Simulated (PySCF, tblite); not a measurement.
# NF3: changes of charge

Aim: compute the changes of charge of NF3 (`FN(F)F`).

Computed with tblite 0.8.0 and PySCF 2.14.0 and routines of our own; the level stands in each step. Atoms count from 0.

**Experimental background.**

NF₃ is a trigonal pyramid with three equivalent N–F single bonds and a lone pair on nitrogen. Reference works give the bond length as 1.371 Å [4], 1.37 Å [5] and 1.36 ± 0.02 Å [6], and the F–N–F angle as 102.1° [5], 102.3° [7] and 102.5 ± 1.5° [6]. These compiled geometries are a guide rather than a fine test.

The compiled rotational constants are more precise: B₀ = 0.356282 cm⁻¹ for the ¹⁴N species [9], and 10680.96 MHz perpendicular to the symmetry axis, from rotational spectroscopy [10]. After conversion of units they agree to about one part in 10⁵. A bond length of 1.371 Å with an angle of 102.1° reproduces them to about 0.1%, whereas 1.36 Å with 102.5° gives a constant more than 1% too large, though still within the uncertainty of that bond length.

Two compiled fundamentals belong to the N–F stretches: ν₁, the symmetric one, at 1032 cm⁻¹ and ν₃, the degenerate one, at 905 cm⁻¹ [13].

The mean N–F bond energy is compiled as 66.7 kcal/mol [8]. Removing the first fluorine, NF₃ → NF₂ + F, takes 58.4 ± 4.4 kcal/mol [3], a different quantity. This was derived through a thermochemical cycle from the N₂F₄ dissociation enthalpy, measured by mass spectrometry, and literature formation enthalpies, among them −29.7 ± 1.8 kcal/mol for NF₃, quoted from earlier work [3].

For the formation enthalpy of the gas, reference works give a standard value of −132.1 kJ/mol [1], about −32 kcal/mol, and −30.06 ± 0.3 kcal/mol for the ideal gas at 0 K [2]. The gap between these two has the sign and rough size expected for warming from 0 K to room temperature. Putting the standard value into the cycle would raise the first dissociation energy by about 2 kcal/mol, well inside its uncertainty.

A static calculation should give harmonic stretching wavenumbers roughly 20 cm⁻¹ above the fundamentals, an equilibrium rotational constant slightly above B₀, and an atomisation energy larger by the zero-point energy, roughly 6 kcal/mol.

The compiled dipole moments are small and close together: 0.23 D [5], 0.235 D [11] and 0.24 D [12]. Reference works also give a ¹⁴N quadrupole coupling with a magnitude of 7.07 MHz in the gas [14] (the constant along the symmetry axis is negative) and an average ground-state dipole polarizability of 3.62 × 10⁻²⁴ cm³ [15]. The latter is a static value that likely includes a vibrational part, so a purely electronic polarizability should come out clearly lower. The compiled first ionisation energy, 13.2 eV [16], is an old value; the modern one is near 13 eV.

Sources

[1] a printed reference work, on standard thermodynamic data of inorganic substances
[2] a printed reference work, on enthalpies of formation of small gas molecules
[3] "Mass Spectrometric Study of NF2, NF3, N2F2, and N2F4" (1961, doi:10.6028/jres.065A.041)
[4] a printed reference work, on bond lengths, covalent radii and electronegativity differences
[5] a printed reference work, on dipole moments and bond data of small molecules
[6] a printed reference work, on bond lengths and angles of inorganic molecules
[7] a printed reference work, on bond angles and electron pair repulsion in molecules
[8] a printed reference work, on polar covalence and bond energies of gaseous halides
[9] a printed reference work, on rotational constants and geometries of four-atomic molecules
[10] a printed reference work, on rotational energy levels of symmetric rotor molecules
[11] a printed reference work, on permittivity and dipole moments of gases
[12] a printed reference work, on molecular shape and dipole moments of molecules
[13] a printed reference work, on rotational constants, vibrational frequencies and rotation barriers of molecules
[14] a printed reference work, on nuclear quadrupole resonance of inorganic compounds
[15] a printed reference work, on average electric dipole polarizabilities of molecules
[16] a printed reference work, on ionisation energies of atoms and small molecules

The runs below aren't set against these values.

### 1 The system as given

4 atoms, charge 0, multiplicity 1; geometry from: start built from the parent or by distance geometry.

### 2 Geometry optimisation with GFN2-xTB

The job: settings as JSON, then the geometry in Å.

```
{"job": {"kind": "relax", "xc": "GFN2-xTB", "basis": "xTB"}, "charge": 0, "multiplicity": 1}
F      1.252400    -0.299200    -0.120900
N      0.000300     0.020500     0.318100
F     -0.373800     1.203600    -0.112500
F     -0.858400    -0.915300    -0.130400
```

Started as:

```
$ OMP_NUM_THREADS=1 python redox_run.py task.json out
```

The driver reads the jobs from task.json and runs them one after another.

Log:

```text
step      E/eV     max force
  0    -461.05435    3.361
  1    -461.21058    1.457
  2    -461.28237    0.719
  3    -461.29939    0.477
  4    -461.30582    0.129
  5    -461.30617    0.049
  6    -461.30628    0.026
  7    -461.30631    0.018
  8    -461.30633    0.014
  9    -461.30634    0.006
```

The steps of the relaxation:

```
step  energy from step 0 (eV)  largest force (eV/Å)
   0                   0.0000                3.3607
   1                  -0.1562                1.4570
   2                  -0.2280                0.7189
   3                  -0.2450                0.4774
   4                  -0.2515                0.1287
   5                  -0.2518                0.0488
   6                  -0.2519                0.0262
   7                  -0.2520                0.0177
   8                  -0.2520                0.0142
   9                  -0.2520                0.0060
```

Close pairs (by a distance rule), those that changed most:

```
 bond  before (Å)  after (Å)  change (Å)
N1–F2       1.313      1.359      +0.045
N1–F3       1.347      1.359      +0.012
F0–N1       1.365      1.359      -0.006
```

The end geometry stands in the next job.

### 3 Harmonic vibrations with GFN2-xTB

The job: settings as JSON, then the geometry in Å.

```
{"job": {"kind": "ir", "xc": "GFN2-xTB", "basis": "xTB"}, "charge": 0, "multiplicity": 1}
F      1.203455    -0.276217    -0.153851
N      0.003956     0.000891     0.421911
F     -0.351783     1.179834    -0.152357
F     -0.835160    -0.894963    -0.161412
```

Log:

```text
mode    cm-1     km/mol
  1     444.9      0.99
  2     444.9      1.01
  3     578.0     26.54
  4     811.1    250.49
  5     811.7    250.65
  6     983.9     28.95
ZPE 24.371  H(298)-E 36.645  G(298)-E -41.724 kJ/mol  S 262.85 J/(mol K)
```

The strongest bands and the atoms that carry them (share of the mass-weighted mode):

| cm⁻¹ | km/mol | atoms |
| --- | --- | --- |
| 445 | 1.0 | F3 37 %, F0 33 %, F2 25 % |
| 445 | 1.0 | F2 38 %, F0 31 %, F3 27 % |
| 578 | 26.5 | F2 27 %, F3 27 %, F0 27 %, N1 20 % |
| 811 | 250.5 | N1 69 %, F0 17 %, F3 12 % |
| 812 | 250.7 | N1 69 %, F2 19 % |
| 984 | 28.9 | N1 60 %, F2 13 %, F3 13 %, F0 13 % |

### 4 Optimising the geometry at PBE0-D3(BJ)/def2-SVP

The job: settings as JSON, then the geometry in Å.

```
{"job": {"xc": "PBE0", "basis": "def2-SVP", "d3": "d3bj", "grid": 1, "kind": "geom"}, "charge": 0, "multiplicity": 1}
F      1.203455    -0.276217    -0.153851
N      0.003956     0.000891     0.421911
F     -0.351783     1.179834    -0.152357
F     -0.835160    -0.894963    -0.161412
```

Log:

```text
step   0  E = -353.46267411  max force = 0.008020
step   1  E = -353.46296134  max force = 0.003918
step   2  E = -353.46288112  max force = 0.006379
step   3  E = -353.46299517  max force = 0.001251
step   4  E = -353.46300161  max force = 0.000107
optimisation converged
```

Run time: 3.8 s. Hardware: 1 thread of Arm Neoverse V2, shared host.

Along the way: (the energy doesn't fall at every step)

```csv
step,energy from step 0 (eV),largest force component (eV/Å)
0,0.0000,0.4124
1,-0.0078,0.2015
2,-0.0056,0.3280
3,-0.0087,0.0643
4,-0.0089,0.0055
```

Close pairs (by a distance rule), those that changed most:

| bond | before (Å) | after (Å) | change (Å) |
| --- | --- | --- | --- |
| F0–N1 | 1.359 | 1.352 | -0.007 |
| N1–F3 | 1.359 | 1.352 | -0.007 |
| N1–F2 | 1.359 | 1.352 | -0.007 |

The next job starts from the end point, and lists it.

```csv
at the end point,value
point group (found at 0.08 Å tolerance),C3v
"rotational constants (GHz, main isotopes)","10.956, 10.951, 5.981"
dipole moment (D),0.06
```

### 5 Harmonic vibrations (NF₃): PBE0-D3(BJ)/def2-SVP

The job: settings as JSON, then the geometry in Å.

```
{"job": {"xc": "PBE0", "basis": "def2-SVP", "d3": "d3bj", "grid": 2, "kind": "hessian"}, "charge": 0, "multiplicity": 1}
F      1.159526    -0.383270    -0.162642
N      0.006855     0.002861     0.429659
F     -0.238869     1.195075    -0.158987
F     -0.906976    -0.805256    -0.153856
```

Log:

```text
coarse grid: 4320 points
cycle   1  E = -353.2043630761  dE =  6.714e-01  |g| = 1.095e+00  |ddm| = 2.193e+00
cycle   2  E = -352.6928882186  dE =  5.115e-01  |g| = 2.092e+00  |ddm| = 1.807e+00
cycle   3  E = -353.4234739246  dE = -7.306e-01  |g| = 3.822e-02  |ddm| = 1.182e+00
cycle   4  E = -353.4237012421  dE = -2.273e-04  |g| = 1.645e-02  |ddm| = 4.391e-02
cycle   5  E = -353.4237408068  dE = -3.956e-05  |g| = 2.595e-03  |ddm| = 9.309e-03
cycle   6  E = -353.4237422837  dE = -1.477e-06  |g| = 4.908e-04  |ddm| = 2.891e-03
final grid: 45808 points
cycle   7  E = -353.4630206148  dE = -3.407e-06  |g| = 3.663e-03  |ddm| = 6.683e-03
cycle   8  E = -353.4630161279  dE =  4.487e-06  |g| = 6.324e-03  |ddm| = 6.012e-03
cycle   9  E = -353.4630230670  dE = -6.939e-06  |g| = 1.903e-04  |ddm| = 3.656e-03
cycle  10  E = -353.4630230736  dE = -6.581e-09  |g| = 3.573e-05  |ddm| = 1.748e-04
cycle  11  E = -353.4630230738  dE = -2.127e-10  |g| = 1.962e-05  |ddm| = 4.415e-05
cycle  12  E = -353.4630230739  dE = -5.844e-11  |g| = 7.121e-06  |ddm| = 1.820e-05
converged SCF energy = -353.4630230739

mode    cm-1
  1     525.3
  2     525.5
  3     697.6
  4     987.9
  5     988.1
  6    1105.6
ZPE 28.890  H(298)-E 40.452  G(298)-E -36.794 kJ/mol  S 259.09 J/(mol K)
```

Wall time 12 s (1 thread of Arm Neoverse V2, shared host); peak memory 0.73 GiB.

Zero-point energy 28.89 kJ/mol (xTB gave 24.37).

### 6 Single point (NF3): wB97X-D3(BJ)/ma-def2-TZVP

Geometry: PBE0-D3(BJ)/def2-SVP.

The job: settings as JSON, then the geometry in Å.

```
{"job": {"kind": "sp", "xc": "wB97X", "basis": "ma-def2-TZVP", "d3": "d3bj", "grid": 2}, "charge": 0, "multiplicity": 1}
F      1.159526    -0.383270    -0.162642
N      0.006855     0.002861     0.429659
F     -0.238869     1.195075    -0.158987
F     -0.906976    -0.805256    -0.153856
```

Log:

```text
coarse grid: 4320 points
cycle   1  E = -354.0248292641  dE =  6.583e-01  |g| = 1.169e+00  |ddm| = 1.610e+00
cycle   2  E = -353.8583778432  dE =  1.665e-01  |g| = 1.694e+00  |ddm| = 1.116e+00
cycle   3  E = -354.2668010625  dE = -4.084e-01  |g| = 7.101e-02  |ddm| = 6.007e-01
cycle   4  E = -354.2676267454  dE = -8.257e-04  |g| = 3.015e-02  |ddm| = 5.845e-02
cycle   5  E = -354.2677904382  dE = -1.637e-04  |g| = 5.966e-03  |ddm| = 2.224e-02
cycle   6  E = -354.2678143481  dE = -2.391e-05  |g| = 1.778e-03  |ddm| = 1.289e-02
cycle   7  E = -354.2678175804  dE = -3.232e-06  |g| = 3.356e-04  |ddm| = 6.011e-03
final grid: 45808 points
cycle   8  E = -354.2732903782  dE = -3.918e-05  |g| = 9.257e-03  |ddm| = 1.440e-02
cycle   9  E = -354.2732875297  dE =  2.848e-06  |g| = 1.006e-02  |ddm| = 6.448e-03
cycle  10  E = -354.2733004813  dE = -1.295e-05  |g| = 1.039e-03  |ddm| = 3.634e-03
cycle  11  E = -354.2733006834  dE = -2.021e-07  |g| = 1.805e-04  |ddm| = 5.731e-04
cycle  12  E = -354.2733007081  dE = -2.472e-08  |g| = 4.834e-05  |ddm| = 4.215e-04
cycle  13  E = -354.2733007106  dE = -2.537e-09  |g| = 9.442e-06  |ddm| = 1.789e-04
converged SCF energy = -354.2733007106
```

It took 2.6 s on 1 thread of Arm Neoverse V2, shared host.

### 7 Single point (NF3+ (doublet)): wB97X-D3(BJ)/ma-def2-TZVP

Geometry: PBE0-D3(BJ)/def2-SVP, that of another charge or spin state.

The job: settings as JSON, then the geometry in Å.

```
{"job": {"kind": "sp", "xc": "wB97X", "basis": "ma-def2-TZVP", "d3": "d3bj", "grid": 2}, "charge": 1, "multiplicity": 2}
F      1.159526    -0.383270    -0.162642
N      0.006855     0.002861     0.429659
F     -0.238869     1.195075    -0.158987
F     -0.906976    -0.805256    -0.153856
```

Log:

```text
final grid: 45808 points
cycle   1  E = -353.7530112712  dE = -2.842e-02  |g| = 2.799e-01  |ddm| = 3.501e-01
cycle   2  E = -353.7426443831  dE =  1.037e-02  |g| = 3.350e-01  |ddm| = 2.445e-01
cycle   3  E = -353.7788782697  dE = -3.623e-02  |g| = 5.387e-02  |ddm| = 1.374e-01
cycle   4  E = -353.7796045875  dE = -7.263e-04  |g| = 5.531e-03  |ddm| = 1.925e-02
cycle   5  E = -353.7796500844  dE = -4.550e-05  |g| = 1.858e-03  |ddm| = 7.901e-03
cycle   6  E = -353.7796570427  dE = -6.958e-06  |g| = 6.289e-04  |ddm| = 3.425e-03
cycle   7  E = -353.7796576670  dE = -6.243e-07  |g| = 1.617e-04  |ddm| = 1.060e-03
cycle   8  E = -353.7796577186  dE = -5.156e-08  |g| = 8.572e-05  |ddm| = 2.766e-04
cycle   9  E = -353.7796577251  dE = -6.551e-09  |g| = 6.020e-05  |ddm| = 8.272e-05
converged SCF energy = -353.7796577251
```

Wall time 4.5 s (1 thread of Arm Neoverse V2, shared host).

### 8 Geometry optimisation with GFN2-xTB

This step treats NF₃+ (doublet), labelled `F[N+](F)F` (the label fixes atoms and charge, not where charge and spin sit).

The job: settings as JSON, then the geometry in Å.

```
{"job": {"kind": "relax", "xc": "GFN2-xTB", "basis": "xTB"}, "charge": 1, "multiplicity": 2}
F      1.175800    -0.389400    -0.167900
N     -0.003900     0.011500     0.406600
F     -0.221400     1.187500    -0.155800
F     -0.909500    -0.790600    -0.174500
```

Log:

```text
step      E/eV     max force
  0    -443.05815    5.334
  1    -443.48115    2.733
  2    -443.64766    1.146
  3    -443.68239    0.481
  4    -443.69280    0.031
  5    -443.69284    0.008
```

Along the way:

```csv
step,energy from step 0 (eV),largest force (eV/Å)
0,0.0000,5.3344
1,-0.4230,2.7328
2,-0.5895,1.1461
3,-0.6242,0.4813
4,-0.6346,0.0310
5,-0.6347,0.0078
```

Close pairs (by a distance rule), those that changed most:

```
 bond  before (Å)  after (Å)  change (Å)
F0–N1       1.372      1.278      -0.094
N1–F3       1.342      1.278      -0.064
N1–F2       1.322      1.278      -0.044
```

The next job starts from the end point, and lists it.

### 9 Vibrational analysis with GFN2-xTB

The job: settings as JSON, then the geometry in Å.

```
{"job": {"kind": "ir", "xc": "GFN2-xTB", "basis": "xTB"}, "charge": 1, "multiplicity": 2}
F      1.183433    -0.396383    -0.098833
N      0.009531     0.002926     0.209833
F     -0.227886     1.221382    -0.093021
F     -0.924074    -0.808970    -0.109513
```

Log:

```text
mode    cm-1     km/mol
  1     458.2     19.11
  2     458.7     19.13
  3     485.8     39.83
  4     906.2      1.99
  5    1116.1    254.87
  6    1116.3    254.77
ZPE 27.163  H(298)-E 39.305  G(298)-E -40.545 kJ/mol  S 267.82 J/(mol K)
```

Which atoms move in the most intense modes:

```csv
cm⁻¹,km/mol,atoms
458,19.1,"F0 38 %, F3 32 %, F2 21 %"
459,19.1,"F2 39 %, F3 29 %, F0 23 %"
486,39.8,"N1 60 %, F2 14 %, F3 13 %, F0 13 %"
906,2.0,"F0 27 %, F3 27 %, F2 26 %, N1 20 %"
1116,254.9,"N1 69 %, F2 17 %, F3 15 %"
1116,254.8,"N1 69 %, F0 21 %"
```

### 10 Geometry optimisation at PBE0-D3(BJ)/def2-SVP

This step treats NF₃+ (doublet), labelled `F[N+](F)F` (the label fixes atoms and charge, not where charge and spin sit).

The job: settings as JSON, then the geometry in Å.

```
{"job": {"xc": "PBE0", "basis": "def2-SVP", "d3": "d3bj", "grid": 1, "kind": "geom"}, "charge": 1, "multiplicity": 2}
F      1.183433    -0.396383    -0.098833
N      0.009531     0.002926     0.209833
F     -0.227886     1.221382    -0.093021
F     -0.924074    -0.808970    -0.109513
```

Log:

```text
step   0  E = -353.02174024  max force = 0.010858
step   1  E = -353.02194701  max force = 0.008025
step   2  E = -353.02201242  max force = 0.005667
step   3  E = -353.02208115  max force = 0.000205
step   4  E = -353.02208837  max force = 0.000208
optimisation converged
```

It took 5.5 s on 1 thread of Arm Neoverse V2, shared host.

Step by step:

```
step  energy from step 0 (eV)  largest force component (eV/Å)
   0                   0.0000                          0.5583
   1                  -0.0056                          0.4127
   2                  -0.0074                          0.2914
   3                  -0.0093                          0.0105
   4                  -0.0095                          0.0107
```

Close pairs (by a distance rule), those that changed most:

| bond | before (Å) | after (Å) | change (Å) |
| --- | --- | --- | --- |
| F0–N1 | 1.278 | 1.268 | -0.010 |
| N1–F3 | 1.278 | 1.268 | -0.010 |
| N1–F2 | 1.278 | 1.268 | -0.009 |

The next job starts from the end point, and lists it.

| at the end point | value |
| --- | --- |
| point group (found at 0.08 Å tolerance) | C3v |
| rotational constants (GHz, main isotopes) | 11.448, 11.434, 5.864 |
| ⟨S²⟩ | 0.753 |

### 11 Harmonic vibrations (NF3+ (doublet), F[N+](F)F): PBE0-D3(BJ)/def2-SVP

The job: settings as JSON, then the geometry in Å.

```
{"job": {"xc": "PBE0", "basis": "def2-SVP", "d3": "d3bj", "grid": 2, "kind": "hessian"}, "charge": 1, "multiplicity": 2}
F      1.182104    -0.365604    -0.107120
N      0.010111     0.000438     0.209691
F     -0.253880     1.207287    -0.077416
F     -0.897331    -0.823166    -0.116689
```

Log:

```text
coarse grid: 4320 points
cycle   1  E = -352.6895845744  dE =  1.580e+00  |g| = 8.775e-01  |ddm| = 1.695e+00
cycle   2  E = -352.1472371108  dE =  5.423e-01  |g| = 1.594e+00  |ddm| = 1.460e+00
cycle   3  E = -352.9777045984  dE = -8.305e-01  |g| = 1.046e-01  |ddm| = 9.205e-01
cycle   4  E = -352.9808066471  dE = -3.102e-03  |g| = 2.946e-02  |ddm| = 7.696e-02
cycle   5  E = -352.9811080351  dE = -3.014e-04  |g| = 3.183e-03  |ddm| = 2.610e-02
cycle   6  E = -352.9811174005  dE = -9.365e-06  |g| = 1.292e-03  |ddm| = 5.844e-03
final grid: 45808 points
cycle   7  E = -353.0220121173  dE = -1.123e-05  |g| = 2.875e-03  |ddm| = 5.457e-03
cycle   8  E = -353.0220074973  dE =  4.620e-06  |g| = 4.854e-03  |ddm| = 4.465e-03
cycle   9  E = -353.0220152348  dE = -7.737e-06  |g| = 2.123e-04  |ddm| = 2.682e-03
cycle  10  E = -353.0220152706  dE = -3.583e-08  |g| = 9.064e-05  |ddm| = 2.467e-04
cycle  11  E = -353.0220152808  dE = -1.025e-08  |g| = 3.759e-05  |ddm| = 1.941e-04
cycle  12  E = -353.0220152816  dE = -7.664e-10  |g| = 2.143e-05  |ddm| = 5.329e-05
cycle  13  E = -353.0220152818  dE = -1.568e-10  |g| = 6.974e-06  |ddm| = 1.776e-05
cycle  14  E = -353.0220152818  dE = -2.012e-11  |g| = 5.502e-07  |ddm| = 6.531e-06
converged SCF energy = -353.0220152818

mode    cm-1
  1     554.7
  2     555.3
  3     676.5
  4    1048.8
  5    1344.0
  6    1344.7
ZPE 33.041  H(298)-E 44.387  G(298)-E -34.199 kJ/mol  S 263.58 J/(mol K)
```

It took 23 s on 1 thread of Arm Neoverse V2, shared host; peak memory 0.8 GiB.

Zero-point energy 33.04 kJ/mol (xTB gave 27.16).

### 12 Single point (NF3): wB97X-D3(BJ)/ma-def2-TZVP

Geometry: PBE0-D3(BJ)/def2-SVP, that of another charge or spin state.

The job: settings as JSON, then the geometry in Å.

```
{"job": {"kind": "sp", "xc": "wB97X", "basis": "ma-def2-TZVP", "d3": "d3bj", "grid": 2}, "charge": 0, "multiplicity": 1}
F      1.182104    -0.365604    -0.107120
N      0.010111     0.000438     0.209691
F     -0.253880     1.207287    -0.077416
F     -0.897331    -0.823166    -0.116689
```

Log:

```text
coarse grid: 4320 points
cycle   1  E = -354.0260051183  dE =  1.117e+00  |g| = 1.026e+00  |ddm| = 1.915e+00
cycle   2  E = -354.0036617164  dE =  2.234e-02  |g| = 1.200e+00  |ddm| = 9.354e-01
cycle   3  E = -354.1997312680  dE = -1.961e-01  |g| = 7.068e-02  |ddm| = 4.633e-01
cycle   4  E = -354.2006783304  dE = -9.471e-04  |g| = 2.647e-02  |ddm| = 7.898e-02
cycle   5  E = -354.2009042154  dE = -2.259e-04  |g| = 8.373e-03  |ddm| = 5.160e-02
cycle   6  E = -354.2009688348  dE = -6.462e-05  |g| = 2.830e-03  |ddm| = 3.710e-02
cycle   7  E = -354.2009780473  dE = -9.213e-06  |g| = 5.647e-04  |ddm| = 1.751e-02
final grid: 45808 points
cycle   8  E = -354.2084386944  dE = -4.697e-05  |g| = 7.687e-03  |ddm| = 1.910e-02
cycle   9  E = -354.2084394655  dE = -7.711e-07  |g| = 7.007e-03  |ddm| = 5.719e-03
cycle  10  E = -354.2084452731  dE = -5.808e-06  |g| = 8.222e-04  |ddm| = 2.536e-03
cycle  11  E = -354.2084453867  dE = -1.136e-07  |g| = 1.502e-04  |ddm| = 5.226e-04
cycle  12  E = -354.2084454015  dE = -1.476e-08  |g| = 5.366e-05  |ddm| = 4.385e-04
cycle  13  E = -354.2084454047  dE = -3.225e-09  |g| = 1.378e-05  |ddm| = 2.955e-04
converged SCF energy = -354.2084454047
```

Wall time 2.5 s (1 thread of Arm Neoverse V2, shared host).

### 13 Single point (NF₃+ (doublet), F[N+](F)F): wB97X-D3(BJ)/ma-def2-TZVP

Geometry: PBE0-D3(BJ)/def2-SVP.

The job: settings as JSON, then the geometry in Å.

```
{"job": {"kind": "sp", "xc": "wB97X", "basis": "ma-def2-TZVP", "d3": "d3bj", "grid": 2}, "charge": 1, "multiplicity": 2}
F      1.182104    -0.365604    -0.107120
N      0.010111     0.000438     0.209691
F     -0.253880     1.207287    -0.077416
F     -0.897331    -0.823166    -0.116689
```

Log:

```text
final grid: 45808 points
cycle   1  E = -353.7869505859  dE = -3.445e-02  |g| = 3.073e-01  |ddm| = 3.966e-01
cycle   2  E = -353.7848369685  dE =  2.114e-03  |g| = 3.244e-01  |ddm| = 2.467e-01
cycle   3  E = -353.8164534727  dE = -3.162e-02  |g| = 4.585e-02  |ddm| = 1.299e-01
cycle   4  E = -353.8169590391  dE = -5.056e-04  |g| = 4.862e-03  |ddm| = 1.770e-02
cycle   5  E = -353.8169822796  dE = -2.324e-05  |g| = 1.395e-03  |ddm| = 6.327e-03
cycle   6  E = -353.8169850981  dE = -2.818e-06  |g| = 4.827e-04  |ddm| = 2.121e-03
cycle   7  E = -353.8169854187  dE = -3.207e-07  |g| = 1.241e-04  |ddm| = 7.193e-04
cycle   8  E = -353.8169854403  dE = -2.159e-08  |g| = 5.997e-05  |ddm| = 2.005e-04
cycle   9  E = -353.8169854421  dE = -1.721e-09  |g| = 3.073e-05  |ddm| = 4.890e-05
converged SCF energy = -353.8169854421
```

Wall time 4.4 s (1 thread of Arm Neoverse V2, shared host).

(Continued in part 2 of 2.)
